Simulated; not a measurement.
**CO: energies up the ladder**

The task, for CO: energies up the ladder.

Method: the levels named in each step.

## 1. Starting point

Bond lengths: C1–O2 1.127 Å.

Structure file:

```xyz
2

C     0.0000    0.0000    0.0000
O     0.0000    0.0000    1.1273
```

## 2. A rough first relaxation, PBE-D4/def2-SVPD

input.yaml reads:

```yaml
crystal:
  periodic: [false, false, false]
  atoms:
    - { symbol: C, position_ang: [0.0, 0.0, 0.0] }
    - { symbol: O, position_ang: [0.0, 0.0, 1.12733] }
basis:
  gaussian: { orbitals: def2-SVPD }
hamiltonian:
  xc: pbe
  dispersion: d4
relax:
  f_tol: 0.03
  max_steps: 200
```

Started as:

```sh
$ dft run input.yaml --threads 2 --pin off --max-ram 5120MiB --backend cpu --events-out ev --progress --plain --runs-dir out
```

The runs that follow: Relaxation, PBE0-D4/def2-TZVPPD; Frequencies, PBE0-D4/def2-TZVPPD; Single point, PBE-D4/def2-TZVPPD; Single point, r2SCAN-D4/def2-TZVPPD; Single point, B3LYP-D4/def2-TZVPPD; Single point, wB97M-V/def2-TZVPPD; Single point, B2PLYP/def2-TZVPPD; Single point, LDA/def2-TZVPPD; Single point, PBE0-D4/def2-SVPD; Single point, PBE-D4/def2-SVPD; Single point, CCSD(T)/def2-TZVPPD; Single point, CCSD(T)/def2-QZVPPD.

Before running it: what results should come out? Wanted: C1–O2 at PBE0-D4/def2-TZVPPD; frequencies at PBE0-D4/def2-TZVPPD; energy at CCSD(T)/CBS.

**Answer**, as computed:

| quantity | value |
| --- | --- |
| C1–O2 at PBE0-D4/def2-TZVPPD | 1.123 Å |
| frequencies at PBE0-D4/def2-TZVPPD | 2238 cm⁻¹ |
| energy at CCSD(T)/CBS | -3080.495 eV |

In words: Against the measured dipole moment of CO, 0.112 D (NIST CCCBDB Release 22 (SRD 101), experimental dipoles), the calculated 0.12 D is off by +8.4 %. That is PBE0-D4/def2-TZVPPD. No mode is imaginary, so the geometry is a minimum. Against the measured frequency of CO, 2138.2 cm⁻¹ (10 K; molecule matrix; “Laboratory experiments on the low temperature formation of carbonaceous grains in the ISM”, 2017, arxiv:1710.08445), the calculated 2238 cm⁻¹ is off by +4.7 %. 16 values of this kind are on record (2133 to 2169 cm⁻¹); this one was drawn at random among those near their median. The calculated value is harmonic. These totals serve in differences with atoms or fragments at the same level; alone they don't rank the methods.

**Sources of the measured values.**

The most precise values are for electronically excited states of the gas, and each belongs to one isotopologue and one vibrational level. Term energies are counted from the lowest rovibrational level of $X\,^1\Sigma^+$.

For $^{13}\mathrm{C}^{17}\mathrm{O}$, Fourier-transform emission and vacuum-ultraviolet absorption spectra place the $v=0$ levels of $A\,^1\Pi$, $B\,^1\Sigma^+$ and $C\,^1\Sigma^+$ at $64757.7221 \pm 0.0010$, $86917.1236 \pm 0.0014$ and $91918.9416 \pm 0.0017\ \mathrm{cm^{-1}}$, the errors being one standard deviation of the fit only [3]. The absolute accuracy of the $B$ and $C$ energies is no better than $0.04\ \mathrm{cm^{-1}}$. The energy of $A\,^1\Pi$ between potential minima lies roughly $300\ \mathrm{cm^{-1}}$ above its $v=0$ term value, because the zero-point energy falls on excitation.

For $^{12}\mathrm{C}^{16}\mathrm{O}$, absorption and laser data give $A\,^1\Pi$ levels at $67675.9408 \pm 0.0006$ ($v=2$), $69088.368 \pm 0.018$ ($v=3$) and $70465.956 \pm 0.007\ \mathrm{cm^{-1}}$ ($v=4$) [6]. The successive spacings, $1412.43$ and $1377.59\ \mathrm{cm^{-1}}$, test an anharmonic potential curve rather than a harmonic frequency.

All these $A\,^1\Pi$ energies are deperturbed: the mixing with neighbouring states has been removed in a fit. They therefore compare with a calculation of the uncoupled state, not directly with observed lines. The mixing matters, since $I\,^1\Sigma^-$ ($v=3$) lies at $67696.79 \pm 0.03\ \mathrm{cm^{-1}}$ [6], only $21\ \mathrm{cm^{-1}}$ above $A\,^1\Pi$ ($v=2$).

The rotational constants of $^{13}\mathrm{C}^{17}\mathrm{O}$ include $1.493035 \pm 0.000018$ and $1.472586 \pm 0.000016\ \mathrm{cm^{-1}}$ for deperturbed $A\,^1\Pi$ with $v=0$ and $1$, and $1.8132349 \pm 0.0000093$ and $1.8095821 \pm 0.0000082\ \mathrm{cm^{-1}}$ for the $v=0$ levels of $B\,^1\Sigma^+$ and $C\,^1\Sigma^+$ [3]. They are to be compared with calculated $B_v$, using the masses of this isotopologue, and not with $B_e$.

For $d\,^3\Delta$ ($v=4$) in $^{12}\mathrm{C}^{16}\mathrm{O}$, absorption by gas at 900 K gives a spin-orbit constant of $-16.52 \pm 0.01\ \mathrm{cm^{-1}}$ and a spin-spin constant of $1.15 \pm 0.03\ \mathrm{cm^{-1}}$, from a fit that held the $A\,^1\Pi$ term energies and rotational constants at earlier values [1]. Both are effective parameters of that fit.

Higher up, laser photodissociation of $^{13}\mathrm{C}^{16}\mathrm{O}$ in a supersonic beam gives a band head at $107201.3 \pm 1.5\ \mathrm{cm^{-1}}$ for the $(5p\sigma)\,^1\Sigma^+$ state and an $R(0)$ line at $107291.4 \pm 1.5\ \mathrm{cm^{-1}}$ for $(5p\pi)\,^1\Pi$, both with $v'=0$ [5]. Neither is a vertical excitation energy.

The thermochemical values come from reference works and serve as general checks. At 298 K they are a formation enthalpy of $-110.54\ \mathrm{kJ/mol}$ [2], a combustion enthalpy of $-283.0\ \mathrm{kJ}$ per mole of CO [8] and a dissociation enthalpy of $256.9\ \mathrm{kcal/mol}$ [4], which is not a well depth. The standard entropy is $197.6\ \mathrm{J/(mol\,K)}$ [7].

The stretching band at $2090\ \mathrm{cm^{-1}}$ belongs to $\mathrm{C}^{18}\mathrm{O}$ formed in an electron-irradiated $^{13}\mathrm{C}^{18}\mathrm{O}{:}\mathrm{CS_2}$ ice at 7 K [9]. It is an anharmonic fundamental of a molecule in a solid, and so only an approximate guide to the free one.

Sources

[1] "VUV-synchrotron absorption studies of N$_2$ and CO at 900 K" (2015, arXiv:1501.03195)
[2] a printed reference work, on heat capacity and heats of formation for combustion
[3] "Fourier-transform spectroscopy of $^{13}$C$^{17}$O and deperturbation analysis of the A$^1\Pi$ ($\nu$ = 0 - 3) levels" (2022, arXiv:2204.11466)
[4] a printed reference work, on bond dissociation energies of gaseous molecules
[5] "Strong and selective isotope effect in the vacuum ultraviolet photodissociation branching ratios of carbon monoxide" (2019, doi:10.1038/s41467-019-11086-z)
[6] "Spectroscopy and perturbation analysis of the CO A$^1\Pi-$X$^1\Sigma^+$ (2,0), (3,0) and (4,0) bands" (2015, arXiv:1510.02509)
[7] a printed reference work, on thermochemical and physical properties of inorganic compounds
[8] a printed reference work, on standard thermochemical data of inorganic and organic substances
[9] "Ice origins of OCS and chemistry of CS2-bearing ice mantles" (2024, arXiv:2410.07736)

From NIST CCCBDB Release 22 (SRD 101), experimental dipoles, for the gas of CO: dipole moment 0.112 D.

From “Laboratory experiments on the low temperature formation of carbonaceous grains in the ISM”, 2017, arxiv:1710.08445, for molecules in a matrix of CO at 10 K: vibrational band 2138.2 cm⁻¹.

Timing: 13 of the runs behind this (inputs of 2 atoms) took 0.67 to 15 s of wall time each (median 1.9 s), on 2 threads of Intel Xeon at 2.5 GHz (Skylake/Cascade Lake). For example: LDA/def2-TZVPPD single point, 0.67 s; PBE0-D4/def2-SVPD single point, 0.72 s; B3LYP-D4/def2-TZVPPD single point, 1 s; wB97M-V/def2-TZVPPD single point, 2.3 s; PBE0-D4/def2-TZVPPD relaxation, 7.2 s; PBE0-D4/def2-TZVPPD vibrational analysis, 15 s. The times give a sense of scale, and aren't a controlled comparison. The hosts were shared, and the program was a development build.
